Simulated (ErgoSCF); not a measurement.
# CH3NO (formamide): levels of theory compared

Aim: a comparison of 4 runs (HF/def2-SVP, B3LYP/def2-SVP, PBE/pcseg-1, PBE0/def2-SVP) of CH3NO (formamide). 

Program for the calculation: ErgoSCF 3.8.

**What is known from experiment.**

For gaseous formamide, a reference work gives a total dipole moment of 3.73 D [9], and another gives a proton affinity of 822.2 kJ/mol [8]. The compiled adiabatic ionisation energy from photoelectron spectroscopy is 10.13 eV, for removal of an electron from the 10a′ orbital [1]. A second compilation puts the first ionisation energy at 10.16 eV [2]. The vertical energy for the same orbital is 10.32 eV [1]. The 0.19 eV between the vertical and adiabatic values from the photoelectron work is a difference of definition, since only the adiabatic one includes relaxation of the ion's geometry. Deeper vertical ionisations are compiled at 14.18 eV (9a′), 14.75 eV (1a″) and 16.30 eV (8a′) [1]. The one-bond ¹³C–H coupling of the formyl group, from ¹³C NMR, is compiled as 188.3 Hz [10]; such couplings are normally measured in liquids, not in the gas.

The vibrational frequencies below belong to formamide in ices, not to the free molecule. The nearest to isolated conditions come from infrared absorption of formamide diluted in other ices at 15 K. In CO ice the C=O stretch lies at 1717.2 cm⁻¹, the NH₂ scissor at 1588.9 cm⁻¹ and the CH bend at 1393.9 cm⁻¹ [7]. In CO₂ ice the same modes appear at 1703.7, 1591.6 and 1398.0 cm⁻¹, the last being the main peak of its band [7]. A CN-stretch peak at 1277.0 cm⁻¹ in CO₂ ice weakens on warming, which the source takes as indicating the monomer, with a second peak assigned to the dimer [7].

Formamide ice deposited on gold, with some CO₂ as a pollutant, was measured at 15 K by reflection–absorption infrared spectroscopy. It shows the C=O stretch at 1683 cm⁻¹, the C–H stretch at 2886 cm⁻¹ and N–H stretches at 3169 and 3313 cm⁻¹ [5]. The C=O stretch thus differs by 34 cm⁻¹ between this ice and the dilute CO mixture. Stronger hydrogen bonding between formamide molecules is the likely main cause, as it lowers both C=O and N–H stretching frequencies.

Less direct are the bands that grow at 1698, 1390 and 1325 cm⁻¹ when a CO:NH₃ ice, deposited on CsI at 11 K, is irradiated with ultraviolet light. They are assigned to formamide by their match with its bands in a CO:NH₃:NH₂CHO mixture [6].

The thermochemical values are the most doubtful. The gas-phase enthalpy of formation is compiled as −46.5 kcal/mol [3] and as −193.9 kJ/mol [4]. The first is an older value, and both are more negative than the modern one, about −45 kcal/mol. The atomization enthalpy of 546.7 kcal/mol [3] rests on the older value and is therefore probably too large by one or two kcal/mol. A static calculation of the atomization energy should lie above the measured enthalpy by roughly 20 kcal/mol, because zero-point energy outweighs the thermal terms.

Sources

[1] a printed reference work, on ionization energies of small gas-phase molecules
[2] a printed reference work, on gas-phase proton affinities and ionisation energies
[3] a printed reference work, on atomization energies and formation heats of organic molecules
[4] a printed reference work, on standard thermodynamic properties of chemical substances
[5] "Hydrogenation at low temperatures does not always lead to saturation: the case of HNCO" (2015, arXiv:1502.03282)
[6] "Formation of NH2CHO and CH3CHO upon UV photoprocessing of interstellar ice analogs" (2020, arXiv:2004.01151)
[7] "The hunt for formamide in interstellar ices: A toolkit of laboratory infrared spectra in astronomically relevant ice mixtures and comparisons to ISO, Spitzer, and JWST observations" (2023, arXiv:2307.04790)
[8] a printed reference work, on gas-phase proton affinities of small molecules
[9] a printed reference work, on gas-phase electric dipole moments of small molecules
[10] a printed reference work, on carbon-13 NMR shifts and coupling constants

The runs below aren't set against these values.

## (1) The system as given

CH3NO: 6 atoms, total charge 0, spin state singlet. SMILES: `NC=O`. The shape is that of a GFN2-xTB optimisation. This is one conformer, not always the lowest.

Bond lengths: N1–C2 1.347 Å, C2–O3 1.201 Å, N1–H4 1.008 Å, N1–H5 1.004 Å, C2–H6 1.106 Å. Angles: N1–C2–O3 124.8°, N1–C2–H6 112.1°, O3–C2–H6 123.1°, C2–N1–H4 118.8°, C2–N1–H5 122.5°, H4–N1–H5 118.7°.

## (2) A single-point energy at HF/def2-SVP (run 1)

The input, molecule.xyz:

```xyz
6

N      0.140510    -0.586870    -0.326520
C     -0.135230     0.562550     0.318540
O     -1.228030     0.896520     0.689270
H     -0.613950    -1.223830    -0.527750
H      1.066620    -0.826660    -0.629790
H      0.770090     1.178290     0.476260
```

The input, input.ego:

```
set_nthreads(1)
molecule "molecule.xyz"
scf.output_mulliken_pop = 1
basis = "def2-SVP"
scf.max_number_of_iterations = 120
tmpdir = "."
charge = 0
scf.use_diagonalization = 1
run "HF"
```

The basis set def2-SVP is read from a file made from the Basis Set Exchange's data (not shown).

Started as:

```
ergo < input.ego
```

Log:

```text
[...]
INSC SCF_general constructor, number of basis functions: 57
[...]
INSC Energy   1 =        -62.33797111906
[...]
INDE E_LUMO =          0.17218607400
[...]
INSC Energy  19 =       -168.80700499325  ( diff     -0.000000000000085 )
[...]
RESC CONVERGED after  19 iterations.
RESC FINAL ENERGY:       -168.80700499325
[...]
INSC SCF: dipole_moment_x [atomic units] =       1.27783717
INSC SCF: dipole_moment_y [atomic units] =      -0.82348180
INSC SCF: dipole_moment_z [atomic units] =      -0.67076490
[...]
```

Wall time 11 s (1 thread of Arm Neoverse V1, shared host); peak memory 0.26 GiB.

## (3) A single-point energy at B3LYP/def2-SVP (run 2)

The input, ergo.in:

```
set_nthreads(1)
molecule_inline
N      0.26552542    -1.10902357    -0.61703337
C     -0.25554766     1.06306543     0.60195336
O     -2.32064037     1.69417727     1.30253153
H     -1.16019735    -2.31270352    -0.99730296
H      2.01561968    -1.56216100    -1.19013062
H      1.45525919     2.22664540     0.90000096
EOF
basis = "def2-SVP"
spin_polarization = 0
XC.angint = 41
XC.sparse_mode = 0
XC.radint = 1e-11
scf.output_mulliken_pop = 1
tmpdir = "."
scf.use_diagonalization = 1
scf.max_number_of_iterations = 120
run "B3LYP-G"
```

The basis set def2-SVP is read from a file made from the Basis Set Exchange's data (not shown).

Started as:

```
ergo < ergo.in
```

Log:

```text
[...]
INDF Weighted mixed functional:
[...]
INSC Energy   1 =        -67.80039301601
[...]
INDE E_LUMO =          0.03047297163
[...]
INSC Energy  27 =       -169.76810054220  ( diff     -0.000000000001393 )
[...]
RESC CONVERGED after  27 iterations.
RESC FINAL ENERGY:       -169.76810054220
[...]
INSC SCF: dipole_moment_x [atomic units] =       1.06480511
INSC SCF: dipole_moment_y [atomic units] =      -0.84549335
INSC SCF: dipole_moment_z [atomic units] =      -0.64218909
[...]
```

Run time: 20 s. Hardware: 1 thread of Arm Neoverse V1, shared host; peak memory 0.26 GiB.

Run 3 isn't shown in full; the table further down has it.

## (4) A single-point energy at PBE0/def2-SVP (run 4)

molecule.xyz is that of step 2.

The input, ergo.in:

```
set_nthreads(1)
molecule "molecule.xyz"
tmpdir = "."
basis = "def2-SVP"
scf.use_diagonalization = 1
XC.sparse_mode = 0
XC.angint = 41
XC.radint = 1e-11
scf.max_number_of_iterations = 120
scf.output_mulliken_pop = 1
run "PBE0"
```

The basis set def2-SVP is read from a file made from the Basis Set Exchange's data (not shown).

Started as:

```
ergo ergo.in
```

Log:

```text
[...]
INDF Weighted mixed functional:
[...]
INSC Energy   1 =        -67.50286224493
[...]
INDE E_LUMO =          0.03960776785
[...]
INSC Energy  22 =       -169.57941071863  ( diff     -0.000000000010459 )
[...]
RESC CONVERGED after  22 iterations.
RESC FINAL ENERGY:       -169.57941071863
[...]
INSC SCF: dipole_moment_x [atomic units] =       1.08917652
INSC SCF: dipole_moment_y [atomic units] =      -0.84866048
INSC SCF: dipole_moment_z [atomic units] =      -0.64850692
[...]
```

It took 17 s on 1 thread of Arm Neoverse V1, shared host; peak memory 0.26 GiB.

## (5) The series

| run | level | integration grid | radint | energy (Eh) | dipole moment (D) | wall time |
| --- | --- | --- | --- | --- | --- | --- |
| 1 | HF/def2-SVP | – | – | -168.807005 | 4.22 | 11 s |
| 2 | B3LYP/def2-SVP | Turbo | 1e-11 | -169.768101 | 3.82 | 20 s |
| 3 | PBE/pcseg-1 | Turbo | 1e-11 | -169.675300 | 3.82 | 14 s |
| 4 | PBE0/def2-SVP | Turbo | 1e-11 | -169.579411 | 3.88 | 17 s |

## (6) Summary of results

| quantity | value |
| --- | --- |
| run 4: total energy | -169.57941 Eh |
| run 4: dipole moment | 3.88 D |

In words: The dipole moment (its size) runs from 3.82 D (PBE/pcseg-1) to 4.22 D (HF/def2-SVP). The two ends differ in method and basis. Totals of different functionals can't be ranked against each other. All runs together took 61 s, the longest 20 s.
